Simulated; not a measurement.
# RPA@PBE/STO-3G run of BrH (SMILES Br)

What is the energy change on altering one bond length of BrH at RPA@PBE/STO-3G? 

Program for the calculation: unnamed code.

**What is known from experiment.**

Compiled equilibrium bond lengths of gaseous HBr are 0.1414 nm from spectroscopy [12] and 1.4145 Å from microwave spectroscopy [14]; a bond length of 1.41 Å is also tabulated [13]. Rotational constants were obtained from infrared line positions of the gas in an absorption cell, with a grating spectrometer that fully separated the lines of the two bromine isotopes [8]. For H⁷⁹Br, B₀ is 8.3516 ± 0.0001 cm⁻¹ and B₁ is 8.1190 ± 0.0001 cm⁻¹; for H⁸¹Br they are 8.3490 ± 0.0002 and 8.1165 ± 0.0002 cm⁻¹ [8]. The derived equilibrium constant of H⁷⁹Br, Bₑ = 8.4678 ± 0.0001 cm⁻¹ [8], is the one that corresponds to a calculated minimum-energy geometry. A compiled B of 8.46 cm⁻¹ [7] lies close to this equilibrium constant and well above B₀. The same infrared study places the fundamental of H⁷⁹Br at 2558.939 ± 0.001 cm⁻¹, and the first overtone at 5027.378 cm⁻¹ for H⁷⁹Br and 5026.636 cm⁻¹ for H⁸¹Br [8]. It also quotes a third overtone of H⁷⁹Br at 9694.495 cm⁻¹ from earlier photographic work [8]. Anharmonic analysis of the band centres gives a harmonic frequency ωₑ of 2649.855 cm⁻¹ for H⁷⁹Br [8]. Anharmonicity thus lowers the fundamental by about 91 cm⁻¹, and a harmonic calculation belongs beside ωₑ. Of the compiled stretching frequencies, 2558 cm⁻¹ for the vapour [18] matches the fundamental and 2650 cm⁻¹ [12] the harmonic value.

The compiled dissociation energies are 87.5 kcal/mol at 298 K [1], 87 kcal/mol [3] and 362 kJ/mol [2], which agree to within about 4 kJ/mol. A static well depth computed without spin-orbit coupling lies higher than the dissociation energy at absolute zero for two reasons: the zero-point energy of the molecule takes away about 16 kJ/mol, and the spin-orbit stabilisation of the free bromine atom about 15 kJ/mol more. At 298 K, thermal enthalpy restores about 4 kJ/mol. The enthalpy of formation of the gas from the elements is compiled as −36.2 kJ/mol [4, 5] and as −8.66 kcal/mol [6], the same value in different units; at 298 K the reference state of bromine is the liquid, so a calculation that starts from gaseous Br₂ must also include its vaporisation. The permanent dipole moment is compiled as 2.74 × 10⁻³⁰ C m [9], 0.82 D [10] and 0.827 D [11], which agree to about one per cent. Mean polarisability volumes are 3.49 Å³ from molar refraction [16], 3.58 × 10⁻²⁴ cm³ in an older compilation [15] and 3.61 × 10⁻²⁴ cm³ [17]; 1 Å³ equals 10⁻²⁴ cm³, so these values span 0.12 Å³. For the deuterated molecule DBr, the magnitude of the ⁷⁹Br nuclear quadrupole coupling is compiled as 533 MHz [19]. Comparison with a computed electric field gradient also requires the quadrupole moment of the ⁷⁹Br nucleus.

Sources

[1] a printed reference work, on bond dissociation energies of gaseous molecules
[2] a printed reference work, on chemical bonds, bond energies and intermolecular forces
[3] a printed reference work, on electronegativity, bond polarity and oxidation numbers
[4] a printed reference work, on thermochemical and physical properties of inorganic compounds
[5] a printed reference work, on standard thermodynamic data of elements and compounds
[6] a printed reference work, on heats and free energies of formation of compounds
[7] a printed reference work, on rotational energy levels and spectroscopy of linear molecules
[8] "Infrared Spectrum of Hydrobromic Aid" (1960, doi:10.6028/jres.064A.039)
[9] a printed reference work, on preparation and properties of halogens and hydrogen halides
[10] a printed reference work, on bond lengths and dipole moments of small molecules
[11] a printed reference work, on permittivity and dipole moments of gases
[12] a printed reference work, on molecular spectroscopy data for small molecules
[13] a printed reference work, on bond energies and bond lengths of simple molecules
[14] a printed reference work, on bond lengths and angles of gas-phase inorganic molecules
[15] a printed reference work, on heats of formation and intermolecular forces of molecules
[16] a printed reference work, on dipole moments and polarizabilities of small molecules
[17] a printed reference work, on molecular dipole moments, polarizabilities and electron affinities
[18] a printed reference work, on XH stretching frequencies of simple hydrides
[19] a printed reference work, on nuclear quadrupole coupling in diatomic halides

This is context; the session makes no direct comparison.

## (1) Starting point

BrH: 2 atoms, total charge 0, spin state singlet. As SMILES, `Br`. Geometry: relaxed at PBE0-D4/def2-TZVP.

Bond lengths: Br1–H2 1.420 Å.

## (2) The energy at RPA@PBE/STO-3G

Contents of input.yaml:

```yaml
crystal:
  periodic: [false, false, false]
  atoms:
    - {symbol: Br, position_ang: [-0.603220, 0.217960, -0.305050]}
    - {symbol: H, position_ang: [0.603220, -0.217960, 0.305050]}
basis:
  gaussian: {orbitals: STO-3G}
hamiltonian: {xc: {name: PBE}}
correlation: {method: rpa, frozen_orbitals: {Br: 9, H: 0}}
accuracy: high
```

Started as:

```
dft run input.yaml --threads 1 --pin off --max-ram 3480MiB --events-out events.jsonl --progress --plain --runs-dir runs
```

Standard output:

```text
Warning: RAYON_NUM_THREADS=1 ignored (pool sized by the plan → 1); use --threads N
Functional definition: PBE
  name "PBE"
  parameter kappa = 0.804
  parameter beta = 0.06672455060314922
  exchange = pbe_x(kappa = kappa, mu = beta*pi^2/3)
  correlation = pbe_c(beta = beta)
211 factors; integrals over basis functions are off by at most 9.5e-9 eV
mean field evaluation 1: about -69283.8330 eV, gradient 5.6e0 eV
mean field evaluation 2: about -69283.8211 eV, gradient 5.6e0 eV
mean field evaluation 4: about -69283.9824 eV, gradient 1.1e-2 eV
mean field evaluation 8: about -69283.9830 eV, gradient 2.4e-5 eV
mean field -69283.98295737 eV, -2546.1394113130 hartree, gradient 3.3e-8 eV, S^2 0.000000; 0 other end points of the search recorded, 0 dependent functions left out
9 core orbitals not correlated: weight in the atoms' cores, before any rotation towards them, 1.000 or more for the frozen orbitals, at most 0.000 for the correlated occupied ones
reference -69259.12862281 eV, -2545.2260313648 hartree; 9, 9 occupied and 1, 1 virtual orbitals, 211 factors
Total energy: -69260.06745265 eV, -2545.2605327252 hartree
```

Wall time 0.73 s (1 thread of Arm Neoverse V1, shared host).

## (3) The distorted shape, same level

Contents of in.yaml:

```yaml
crystal:
  periodic: [false, false, false]
  atoms:
    - {symbol: Br, position_ang: [-0.904837, 0.326942, -0.457578]}
    - {symbol: H, position_ang: [0.603220, -0.217960, 0.305050]}
basis:
  gaussian: {orbitals: STO-3G}
accuracy: high
correlation: {method: rpa, frozen_orbitals: {Br: 9, H: 0}}
hamiltonian: {xc: pbe}
```

Started as:

```
dft run in.yaml --threads 1 --pin off --max-ram 3480MiB --events-out events.jsonl --progress --plain --runs-dir runs
```

Standard output, cut to the lines that bear on the results:

```text
Warning: RAYON_NUM_THREADS=1 ignored (pool sized by the plan → 1); use --threads N
[... 6 set-up lines as earlier in the session ...]
211 factors; integrals over basis functions are off by at most 1.1e-8 eV
mean field evaluation 1: about -69282.7810 eV, gradient 6.8e0 eV
mean field evaluation 2: about -69282.7560 eV, gradient 6.8e0 eV
mean field evaluation 4: about -69283.0322 eV, gradient 2.6e-2 eV
mean field evaluation 8: about -69283.0328 eV, gradient 6.1e-4 eV
mean field -69283.03278422 eV, -2546.1044930939 hartree, gradient 2.4e-8 eV, S^2 0.000000; 0 other end points of the search recorded, 0 dependent functions left out
9 core orbitals not correlated: weight in the atoms' cores, before any rotation towards them, 1.000 or more for the frozen orbitals, at most 0.000 for the correlated occupied ones
reference -69257.65288424 eV, -2545.1717989727 hartree; 9, 9 occupied and 1, 1 virtual orbitals, 211 factors
Total energy: -69259.17807741 eV, -2545.2278487879 hartree
```

It took 0.74 s on 1 thread of Arm Neoverse V1, shared host.

## (4) Results

Level: RPA@PBE/STO-3G, 9 core orbitals frozen.

| quantity | value |
| --- | --- |
| first shape: total energy | -2545.26053 Eh |
| first shape: RPA correlation energy (valence) | -34.5 mEh |
| distorted shape: total energy | -2545.22785 Eh |
| distorted shape: RPA correlation energy (valence) | -56.0 mEh |
| energy change with the Br1–H2 bond stretched from 1.420 to 1.776 Å | 0.889 eV |

**Reading.** With the Br1–H2 bond stretched from 1.420 to 1.776 Å the energy rises by 0.89 eV (85.8 kJ/mol). The first shape isn't relaxed at this level, so the change isn't measured from a minimum.
